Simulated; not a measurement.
# Se on an As site in GaAs

Aim: make a Se on an As site in a supercell of 16 atoms of GaAs, relax it, in the charges +1, 0, and find its formation energy, moment and surroundings.

Method: DFT LDA, scalar-relativistic, plane waves, PAW.

1 further run of the same task is left out (it didn't finish).

**Measured values to compare with.**

From a printed reference work, textbook, for a bulk crystal of GaAs at 298 K: lattice constant a 5.65325 ± 0.00002 Å.

The runs below are set against these values where they give the same quantity.

**1. The starting structure**

The structure is cubic, space group F-43m (No. 216). The conventional cell has a = 5.750 Å, b = 5.750 Å, c = 5.750 Å, α = 90.00°, β = 90.00°, γ = 90.00°. Ga (site symmetry -43m) has 4 As at 2.49 Å as nearest neighbours. Around As (site symmetry -43m) lie 4 Ga at 2.49 Å.

Coordinates:

```cif
data_structure
_symmetry_space_group_name_H-M 'F-43m'
_symmetry_Int_Tables_number 216
_cell_length_a 5.7502
_cell_length_b 5.7502
_cell_length_c 5.7502
_cell_angle_alpha 90.000
_cell_angle_beta 90.000
_cell_angle_gamma 90.000
_cell_volume 190.13
loop_
_atom_site_label
_atom_site_type_symbol
_atom_site_symmetry_multiplicity
_atom_site_Wyckoff_symbol
_atom_site_fract_x
_atom_site_fract_y
_atom_site_fract_z
_atom_site_occupancy
Ga1 Ga 4 a 0.00000 0.00000 0.00000 1
As1 As 4 c 0.25000 0.25000 0.25000 1
```

Source of the structure: the Materials Project (structure only).

**2. A first look at the start**

The input, input.yaml:

```yaml
crystal:
  lattice:
    - [0.0, 2.87509105, 2.87509105]
    - [2.87509105, 0.0, 2.87509105]
    - [2.87509105, 2.87509105, 0.0]
  atoms:
    - { symbol: Ga, position: [0.0, 0.0, 0.0] }
    - { symbol: As, position: [0.75, 0.75, 0.75] }
basis:
  ecutwfc: 420
kpoints:
  mp_grid: { grid: [6, 6, 6] }
hamiltonian:
  xc: lda
scf:
  occupations: { method: gaussian, width: 0.1 }
output:
  forces: true
  stress: true
  eigenvalues: true
```

The run is started by

```
$ dft run input.yaml --threads 4 --pin off --max-ram 8192MiB --backend cpu --events-out ev --progress --plain --runs-dir out
```

What it wrote (excerpt; [...] marks lines left out):

```text
Warning: RAYON_NUM_THREADS=4 ignored (pool sized by the plan → 4); use --threads N
[...]
Pseudopotentials: kind: paw
Pseudopotential: Ga, paw, valence charge 13, recommended cutoff 420 eV (normal), Ga.paw
Pseudopotential: As, paw, valence charge 15, recommended cutoff 420 eV (normal), As.paw
Functional definition: SPW92
[...]
Crystal: 2 atoms, lattice volume = 47.532 Å³
Basis set: ecut = 420 eV, 941 PW (Γ)
Bands: 18, of which v1, the nominal top of the filled ones, is band 14 counted from 1 (13 counted from 0)
Symmetry: 24 space group operations
Space group: F-43m (ITA 216), of the structure as read, at distance tolerance 3.6e-5 Å
k-points: 16 of 216 (time reversal used)
[...]
SCF converged after 6 iterations
Free energy (F): -8481.213051 eV
[...]
E sigma→0 (E₀):  -8481.212671 eV
Entropy (-TS):   -0.000761 eV (-0.381 meV/atom)
Fermi energy:    7.242201 eV
[...]
--- Forces (eV/Å), atoms counted from 1 ---
  atom   1  Ga    -0.00000000     0.00000000     0.00000000
  atom   2  As     0.00000000     0.00000000    -0.00000000
[...]
--- Stress (GPa, compression-positive) ---
       -4.667359      -0.000000      -0.000000
        0.000000      -4.667359       0.000000
        0.000000       0.000000      -4.667359
  P = ⅓ Tr σ = -4.6674 GPa (-46.674 kbar)
--- Band table (eV; the first three rows and the last of 16) ---
  k-point 0: bands = ["-28.0251", "-28.0251", "-28.0251", "-28.0168", "-28.0168", "-7.6140", "-7.6140", "-7.6140", "-7.5477", "-7.5477", "-5.2243", "7.1205", "7.2090", "7.2090", "7.2090", "10.8719", "10.8719", "10.8719"]
[...]
```

It took 1.2 s on 4 threads of Intel Xeon at 2.10GHz (Emerald Rapids), shared host; peak memory 0.35 GiB.

Read-out: pressure -4.7 GPa, largest force 0.00 eV/Å, gap on this mesh none (metal). The gap decides the next run's mesh: 12×12×12 points.

**3. Relaxing cell and atoms**

input.yaml, as its differences from that of step 2:

```diff
@@ -11,3 +11,3 @@
 kpoints:
-  mp_grid: { grid: [6, 6, 6] }
+  mp_grid: { grid: [12, 12, 12] }
 hamiltonian:
@@ -20 +20,6 @@
   eigenvalues: true
+relax:
+  adjacent_minimum: "off"
+  f_tol: 0.005
+  max_steps: 80
+  cell: { stress_tol: 0.05 }
```

The run is started by

```
$ dft run input.yaml --threads 4 --pin off --max-ram 8192MiB --backend cpu --events-out ev --progress --plain --runs-dir out
```

What it wrote:

```text
Warning: RAYON_NUM_THREADS=4 ignored (pool sized by the plan → 4); use --threads N
Engine: dft, x86_64-unknown-linux-gnu
[... 4 set-up lines as earlier in the session ...]
  exchange = slater_x
  correlation = pw_c
Crystal: 2 atoms, lattice volume = 47.532 Å³
Basis set: ecut = 420 eV, 941 PW (Γ)
Bands: 18, of which v1, the nominal top of the filled ones, is band 14 counted from 1 (13 counted from 0)
[... 2 set-up lines as earlier in the session ...]
k-points: 72 of 1728 (time reversal used)
Non-local potential: Ga, projectors of the file, l = 0: 2, l = 1: 2, l = 2: 3, l = 3: 1
Non-local potential: As, projectors of the file, l = 0: 2, l = 1: 2, l = 2: 3, l = 3: 1
PAW form: soft (Blöchl's): semilocal exchange-correlation on the pseudo side does not see the compensation charge
PAW frozen core: Ga, regenerated for the run's functional, and the local potential with it (the file was generated under x = pbe(κ = 0.804, μ = 0.2195149727645171), c = pbe(β = 0.06672455060314922))
PAW frozen core: As, regenerated for the run's functional, and the local potential with it (the file was generated under x = pbe(κ = 0.804, μ = 0.2195149727645171), c = pbe(β = 0.06672455060314922))
PAW one-centre angular grid: Ga, 590 points (default); XC on 64 Gauss nodes
PAW one-centre angular grid: As, 590 points (default); XC on 64 Gauss nodes
Initial density: superposition of atomic densities (neutral atoms: chi_scale 0, normalization atom), corrected by the library's trained network
Initial wavefunctions: pseudopotential atomic-orbital guess
Functional: x = slater, c = lda
SCF iter   1: F=—  HF=-8481.243874 eV  |F-HF|=—  |Δ(HF+E_count)|=         —  Δρ=5.30e-3  dr2=9.72e-3  ethr=1.77e-3  ⟨swp⟩=5.3  Hψ=6030  notcnv=0
preconditioner: auto → none  [insulator: Δε(μ)=0.676 eV  Ē_g=15.226 eV  σ=0.100 eV  W_gap=0.77  n_scr=14 (ndim 8)  ℏωp=22.9 eV  f_vac=0.105  D(μ)=0.03/eV (n_scr^D=0)  ε∞_Penn≈3.3]
SCF iter   2: F=—  HF=-8481.240563 eV  |F-HF|=—  |Δ(HF+E_count)|=   3.31e-3  Δρ=2.58e-3  dr2=1.31e-3  ethr=3.47e-5  ⟨swp⟩=2.2  Hψ=2557  notcnv=0
SCF iter   3: F=—  HF=-8481.240446 eV  |F-HF|=—  |Δ(HF+E_count)|=   1.17e-4  Δρ=8.04e-4  dr2=2.37e-4  ethr=4.69e-6  ⟨swp⟩=2.0  Hψ=1930  notcnv=0
SCF iter   4: F=—  HF=-8481.240373 eV  |F-HF|=—  |Δ(HF+E_count)|=   7.28e-5  Δρ=2.70e-4  dr2=1.53e-5  ethr=8.46e-7  ⟨swp⟩=2.0  Hψ=1943  notcnv=0
SCF iter   5: F=—  HF=-8481.240371 eV  |F-HF|=—  |Δ(HF+E_count)|=   2.31e-6  Δρ=2.01e-5  dr2=1.04e-7  ethr=5.46e-8  ⟨swp⟩=2.0  Hψ=1798  notcnv=0
SCF iter   6: F=-8481.240371 eV  HF=-8481.240371 eV  |F-HF|=2.54e-8  |Δ(HF+E_count)|=   4.41e-9  Δρ=7.24e-6  dr2=1.32e-8  ethr=3.57e-10  ⟨swp⟩=5.0  Hψ=5827  notcnv=0
SCF 1 converged in 6 iterations: F = -8481.240371 eV  dr2 = 1.32e-8
relax step   1: F+E_penalty+E_count = -8481.24037065 eV  Δ(F+E_penalty+E_count) = +0.000e0 eV  max|allowed force component| = 1.122e-16 eV/Å  Δτ_max = 0.0000 Å  P = -4.782 GPa  Ω = 47.532 Å³  (6 SCF iters, dr2 threshold 1.00e-7 eV, accepted)
[... 13 lines left out ...]
relax step   2: F+E_penalty+E_count = -8481.29692325 eV  Δ(F+E_penalty+E_count) = -5.655e-2 eV  max|allowed force component| = 2.718e-17 eV/Å  Δτ_max = 0.0000 Å  P = -0.765 GPa  Ω = 44.449 Å³  energy of the carried Pulay correction = +5.232e-4 eV  (6 SCF iters, dr2 threshold 2.00e-7 eV, accepted)
[... 9 lines left out ...]
relax step   3: F+E_penalty+E_count = -8481.29811520 eV  Δ(F+E_penalty+E_count) = -1.192e-3 eV  max|allowed force component| = 2.508e-17 eV/Å  Δτ_max = 0.0000 Å  P = +0.129 GPa  Ω = 43.906 Å³  energy of the carried Pulay correction = +6.189e-4 eV  (4 SCF iters, dr2 threshold 2.00e-7 eV, accepted)
[... 7 lines left out ...]
relax step   4: F+E_penalty+E_count = -8481.29813170 eV  Δ(F+E_penalty+E_count) = -1.650e-5 eV  max|allowed force component| = 3.636e-17 eV/Å  Δτ_max = 0.0000 Å  P = -0.003 GPa  Ω = 43.984 Å³  energy of the carried Pulay correction = +6.052e-4 eV  (3 SCF iters, dr2 threshold 4.14e-8 eV, accepted)
[... 10 lines left out ...]
relax step   5: F+E_penalty+E_count = -8481.29756328 eV  Δ(F+E_penalty+E_count) = +5.684e-4 eV  max|allowed force component| = 4.568e-17 eV/Å  Δτ_max = 0.0000 Å  P = -0.006 GPa  Ω = 43.984 Å³  stress off target by 5.66e-3 GPa  SCF on the basis re-selected at this cell (its energy is not comparable with the rows above)  (6 SCF iters)
basis re-selected at this cell: Δ(F+E_penalty+E_count) = +5.684e-4 eV, ΔP = -0.003 GPa vs the last step (what re-selecting the basis moved, of the pressure what is left beyond the Pulay correction that the steps carried, after the strain that the cell walked since its last selection, with what the two solves' SCF thresholds leave and, on support functions, any second-order correction that the steps lacked; it is no measure of the basis error at this ecutwfc). The dense FFT grid was sized anew with the basis: this SCF ran on 27×27×27 points, the steps before it on 30×30×30, so part of this shift can come from that change (see relax.cell in the input reference). This SCF's stress stands 5.66e-3 GPa from its target on what of the cell is left free (relax.cell.stress_tol is 5.00e-2 GPa) and its largest allowed force component is 4.57e-17 eV/Å (relax.f_tol is 5.00e-3 eV/Å): within both
SCF converged after 6 iterations
Free energy (F): -8481.297563 eV
Harris-Foulkes:  -8481.297563 eV  (|F-HF|=1.82e-12)
Internal energy: -8481.297563 eV  (E = F + TS)
E sigma→0 (E₀):  -8481.297563 eV
Entropy (-TS):   -0.000000 eV (-0.000 meV/atom)
Fermi energy:    8.491611 eV
--- Per-component energies (eV) ---
  E_band       = -315.035911
  E_kinetic    = 220.937662
  E_local      = -3887.743077  (includes V_loc(G=0)·N_el)
  E_nonlocal   = -238.592239
  E_hartree    = 1958.217713
  E_xc         = -148.328585
  E_vxc        = -138.914597  (∫ρ·V_xc dr)
  E_paw        = -3666.630249  (= ΣΔE_a)
  E_vpaw       = -187.158934  (= ΣTr[D̂ρ^β])
  E_aug_tail   = -0.000107  (compensation charges beyond the density's cutoff)
  E_ewald      = -2722.962392
  E_core_change = 3.803710  (= ΣΔE_core)
  E_smearing   = -0.000000  (= −TS)
  E_closure    = -0.000000  (closes the sum)
  Σ components = -8481.297563   (vs F -8481.297563, Δ=0.00e0)
--- Forces (eV/Å), atoms counted from 1 ---
  atom   1  Ga    -0.00000000    -0.00000000     0.00000000
  atom   2  As     0.00000000     0.00000000    -0.00000000
  max |Σ_I F_I| component: 7.52e-17 eV/Å
--- Stress (GPa, compression-positive) ---
       -0.005658      -0.000000      -0.000000
       -0.000000      -0.005658       0.000000
        0.000000       0.000000      -0.005658
  P = ⅓ Tr σ = -0.0057 GPa (-0.057 kbar)
--- Band table (eV; the first three rows and the last of 72) ---
  k-point 0: bands = ["-27.0886", "-27.0886", "-27.0886", "-27.0775", "-27.0775", "-6.7099", "-6.7099", "-6.7099", "-6.6250", "-6.6250", "-4.7399", "8.2379", "8.2379", "8.2379", "8.7242", "11.9334", "11.9334", "11.9334"]
  k-point 1: bands = ["-27.0886", "-27.0885", "-27.0885", "-27.0775", "-27.0775", "-6.7170", "-6.7081", "-6.7081", "-6.6252", "-6.6252", "-4.6549", "6.9846", "8.1186", "8.1186", "9.5834", "12.0872", "12.1085", "12.1085"]
  k-point 2: bands = ["-27.0885", "-27.0883", "-27.0883", "-27.0775", "-27.0775", "-6.7353", "-6.7034", "-6.7034", "-6.6253", "-6.6253", "-4.4074", "5.4494", "7.8399", "7.8399", "9.8334", "12.4977", "12.4977", "12.8979"]
  k-point 71: bands = ["-27.0883", "-27.0879", "-27.0866", "-27.0777", "-27.0768", "-6.8182", "-6.6758", "-6.6621", "-6.6368", "-6.6214", "-2.0660", "1.4370", "4.5555", "4.7462", "12.8914", "12.8993", "13.6262", "14.2068"]
--- Relaxed structure (4 steps of the walk, 4 accepted, 1 SCFs on fresh bases) ---
  F+E_penalty+E_count = -8481.29756328 eV   max|allowed force component| = 4.568e-17 eV/Å   (the final SCF, on the basis selected at the relaxed cell)
  cell:  # Å, volume = 43.9836 Å³
    - [-6.496599341941877e-34, 2.801690785864537, 2.801690785864537]
    - [2.801690785864537, 5.783247257336495e-33, 2.801690785864537]
    - [2.801690785864537, 2.801690785864537, 5.999800568734558e-33]
  atoms:
    - { symbol: Ga, position: [8.450098920392388e-34, -1.0180589863627161e-33, -9.692144839327026e-34] }
    - { symbol: As, position: [0.7500000000000001, 0.7500000000000001, 0.7500000000000001] }
```

It took 16 s on 4 threads of Intel Xeon at 2.10GHz (Emerald Rapids), shared host; peak memory 0.46 GiB.

Relaxation path:

| step | energy from step 1 (eV/cell) | largest force component (eV/Å) | pressure (GPa) | volume (Å³) |
| --- | --- | --- | --- | --- |
| 1 | 0.0000 | 0.0000 | -4.78 | 47.53 |
| 2 | -0.0566 | 0.0000 | -0.77 | 44.45 |
| 3 | -0.0577 | 0.0000 | 0.13 | 43.91 |
| 4 | -0.0578 | 0.0000 | 0.00 | 43.98 |
| 5 | -0.0572 | 0.0000 | -0.01 | 43.98 |

Step 1 is the start. Step 5 repeats the geometry before it on a plane-wave basis chosen anew for that cell, so its energy need not be comparable with the rows above.

Lengths and angles in the start's conventional setting:

|  | before | after | change |
| --- | --- | --- | --- |
| a (Å) | 5.750 | 5.603 | -2.6 % |
| b (Å) | 5.750 | 5.603 | -2.6 % |
| c (Å) | 5.750 | 5.603 | -2.6 % |
| volume (Å³/atom) | 23.77 | 21.99 | -7.5 % |
| shortest distance (Å) | 2.490 | 2.426 | -2.6 % |
| space group (0.01 Å) | F-43m | F-43m | same |

Forces and stress were held to the start's 24 operations: a distortion of lower symmetry was not tested.

**4. Relaxation repeated from the new cell**

The input, input.yaml:

```yaml
crystal:
  lattice:
    - [0.0, 2.8016907859, 2.8016907859]
    - [2.8016907859, 0.0, 2.8016907859]
    - [2.8016907859, 2.8016907859, 0.0]
  atoms:
    - { symbol: Ga, position: [0.0, 0.0, 0.0] }
    - { symbol: As, position: [0.75, 0.75, 0.75] }
basis:
  ecutwfc: 420
kpoints:
  mp_grid: { grid: [12, 12, 12] }
hamiltonian:
  xc: lda
scf:
  occupations: { method: gaussian, width: 0.02 }
output:
  forces: true
  stress: true
  eigenvalues: true
  write_density: true
  write_potential: true
  elf: true
  volumetric_format: npy
relax:
  adjacent_minimum: "off"
  f_tol: 0.005
  max_steps: 80
  cell: { stress_tol: 0.05 }
```

The run is started by

```
$ dft run input.yaml --threads 4 --pin off --max-ram 8192MiB --backend cpu --events-out ev --progress --plain --runs-dir out
```

What it wrote (excerpt; [...] marks lines left out):

```text
Warning: RAYON_NUM_THREADS=4 ignored (pool sized by the plan → 4); use --threads N
[...]
[... 4 set-up lines as earlier in the session ...]
[...]
Crystal: 2 atoms, lattice volume = 43.984 Å³
Basis set: ecut = 420 eV, 869 PW (Γ)
[...]
--- Relaxed structure (1 steps of the walk, 1 accepted, 1 SCFs on fresh bases) ---
  F+E_penalty+E_count = -8481.29756326 eV   max|allowed force component| = 1.203e-16 eV/Å   (the final SCF, on the basis selected at the relaxed cell)
  cell:  # Å, volume = 43.9836 Å³
    - [0.0, 2.8016907859, 2.8016907859]
    - [2.8016907859, 0.0, 2.8016907859]
    - [2.8016907859, 2.8016907859, 0.0]
  atoms:
    - { symbol: Ga, position: [0.0, 0.0, 0.0] }
    - { symbol: As, position: [0.75, 0.75, 0.75] }
```

It took 5.4 s on 4 threads of Intel Xeon at 2.10GHz (Emerald Rapids), shared host; peak memory 0.44 GiB.

The steps of the relaxation:

```csv
step,E - E(step 1) (eV/cell),largest force component (eV/Å),pressure (GPa),volume (Å³)
1,0.0000,0.0000,-0.01,43.98
2,0.0000,0.0000,-0.01,43.98
```

Step 1 is the start. Step 2 repeats the geometry before it on a plane-wave basis chosen anew for that cell, so its energy need not be comparable with the rows above.

Lengths and angles in the start's conventional setting:

|  | before | after | change |
| --- | --- | --- | --- |
| a (Å) | 5.603 | 5.603 | 0.0 % |
| b (Å) | 5.603 | 5.603 | 0.0 % |
| c (Å) | 5.603 | 5.603 | 0.0 % |
| volume (Å³/atom) | 21.99 | 21.99 | 0.0 % |
| shortest distance (Å) | 2.426 | 2.426 | 0.0 % |
| space group (0.01 Å) | F-43m | F-43m | same |

Forces and stress were held to the start's 24 operations: a distortion of lower symmetry was not tested.

Axes a, b and c in the maps are those of this run's conventional cell (a, b, c = 5.603, 5.603, 5.603 Å).

Density in a lattice plane of the grid's cell (edges 5.60 and 5.60 Å, at 0.000 of the third edge), which holds Ga.

Ten even steps from '0' (0.02 e/Å³) to '9' (52.22 e/Å³):
```
420000000000000000000002
000000000000000000000000
000000000000000000000000
000000000000000000000000
000000000000000000000000
000000000000000000000000
000000000000000000000000
000000000000000000000000
000000000002420000000000
000000000015951000000000
000000000002420000000000
000000000000000000000000
000000000000000000000000
000000000000000000000000
000000000000000000000000
000000000000000000000000
000000000000000000000000
000000000000000000000000
420000000000000000000002
951000000000000000000015
```
Columns run along the first of these edges and rows up along the second, over one cell in 24 and 20 even steps from the bottom left corner. Atoms in the plane (fractional): Ga at (0.00, 0.00), Ga at (0.50, 0.50).

ELF in the same plane.

Ten even steps from '0' (0.01) to '9' (0.52):
```
002456531000000013565420
224567753110001135776542
455689875321112357898655
556899987543234578999865
456799999765456799999765
234578999865556899987543
112357898655455689875321
001135776542224567753110
000013565420002456531000
000012454310901345421000
000013565420002456531000
001135776542224567753110
112357898655455689875321
234578999865556899987543
456799999765456799999765
556899987543234578999865
455689875321112357898655
224567753110001135776542
002456531000000013565420
901345421000000012454310
```
Columns run along the first of these edges and rows up along the second, over one cell in 24 and 20 even steps from the bottom left corner. Atoms in the plane (fractional): Ga at (0.00, 0.00), Ga at (0.50, 0.50).

Both are smooth fields of the valence electrons: close to the nuclei they are not physical.

Maxima of ELF outside the ion cores: 0.76 on the As–Ga line, 1.0 Å from As.

**5. The gap over the whole zone of the host**

input.yaml, as its differences from that of step 4:

```diff
@@ -10,4 +10,6 @@
   ecutwfc: 420
+  xc_grid: 2
 kpoints:
   mp_grid: { grid: [12, 12, 12] }
+  band_path: { path: [VBM, CBM], npoints: 2 }
 hamiltonian:
@@ -20,10 +22 @@
   eigenvalues: true
-  write_density: true
-  write_potential: true
-  elf: true
-  volumetric_format: npy
-relax:
-  adjacent_minimum: "off"
-  f_tol: 0.005
-  max_steps: 80
-  cell: { stress_tol: 0.05 }
```

The run is started by

```
$ dft run input.yaml --threads 4 --pin off --max-ram 8192MiB --backend cpu --events-out ev --progress --plain --runs-dir out
```

What it wrote (excerpt; [...] marks lines left out):

```text
[...]
SCF converged after 6 iterations
Free energy (F): -8481.297564 eV
[...]
E sigma→0 (E₀):  -8481.297564 eV
Fermi energy:    8.481528 eV
[...]
--- Forces (eV/Å), atoms counted from 1 ---
  atom   1  Ga    -0.00000000     0.00000000     0.00000000
  atom   2  As     0.00000000     0.00000000     0.00000000
[...]
--- Stress (GPa, compression-positive) ---
       -0.005717       0.000000       0.000000
        0.000000      -0.005717       0.000000
       -0.000000       0.000000      -0.005717
  P = ⅓ Tr σ = -0.0057 GPa (-0.057 kbar)
--- Band table (eV; the first three rows and the last of 72) ---
  k-point 0: bands = ["-27.0885", "-27.0885", "-27.0885", "-27.0775", "-27.0775", "-6.7097", "-6.7097", "-6.7097", "-6.6249", "-6.6249", "-4.7399", "8.2379", "8.2379", "8.2379", "8.7242", "11.9334", "11.9334", "11.9334"]
[...]
```

Wall time 4.8 s (4 threads of Intel Xeon at 2.10GHz (Emerald Rapids), shared host); peak memory 0.42 GiB.

The edges found: valence top at (0.000, 0.000, 0.000), conduction bottom at (0.000, 0.000, 0.000), gap 0.486 eV.

[end of part 1 of 4]
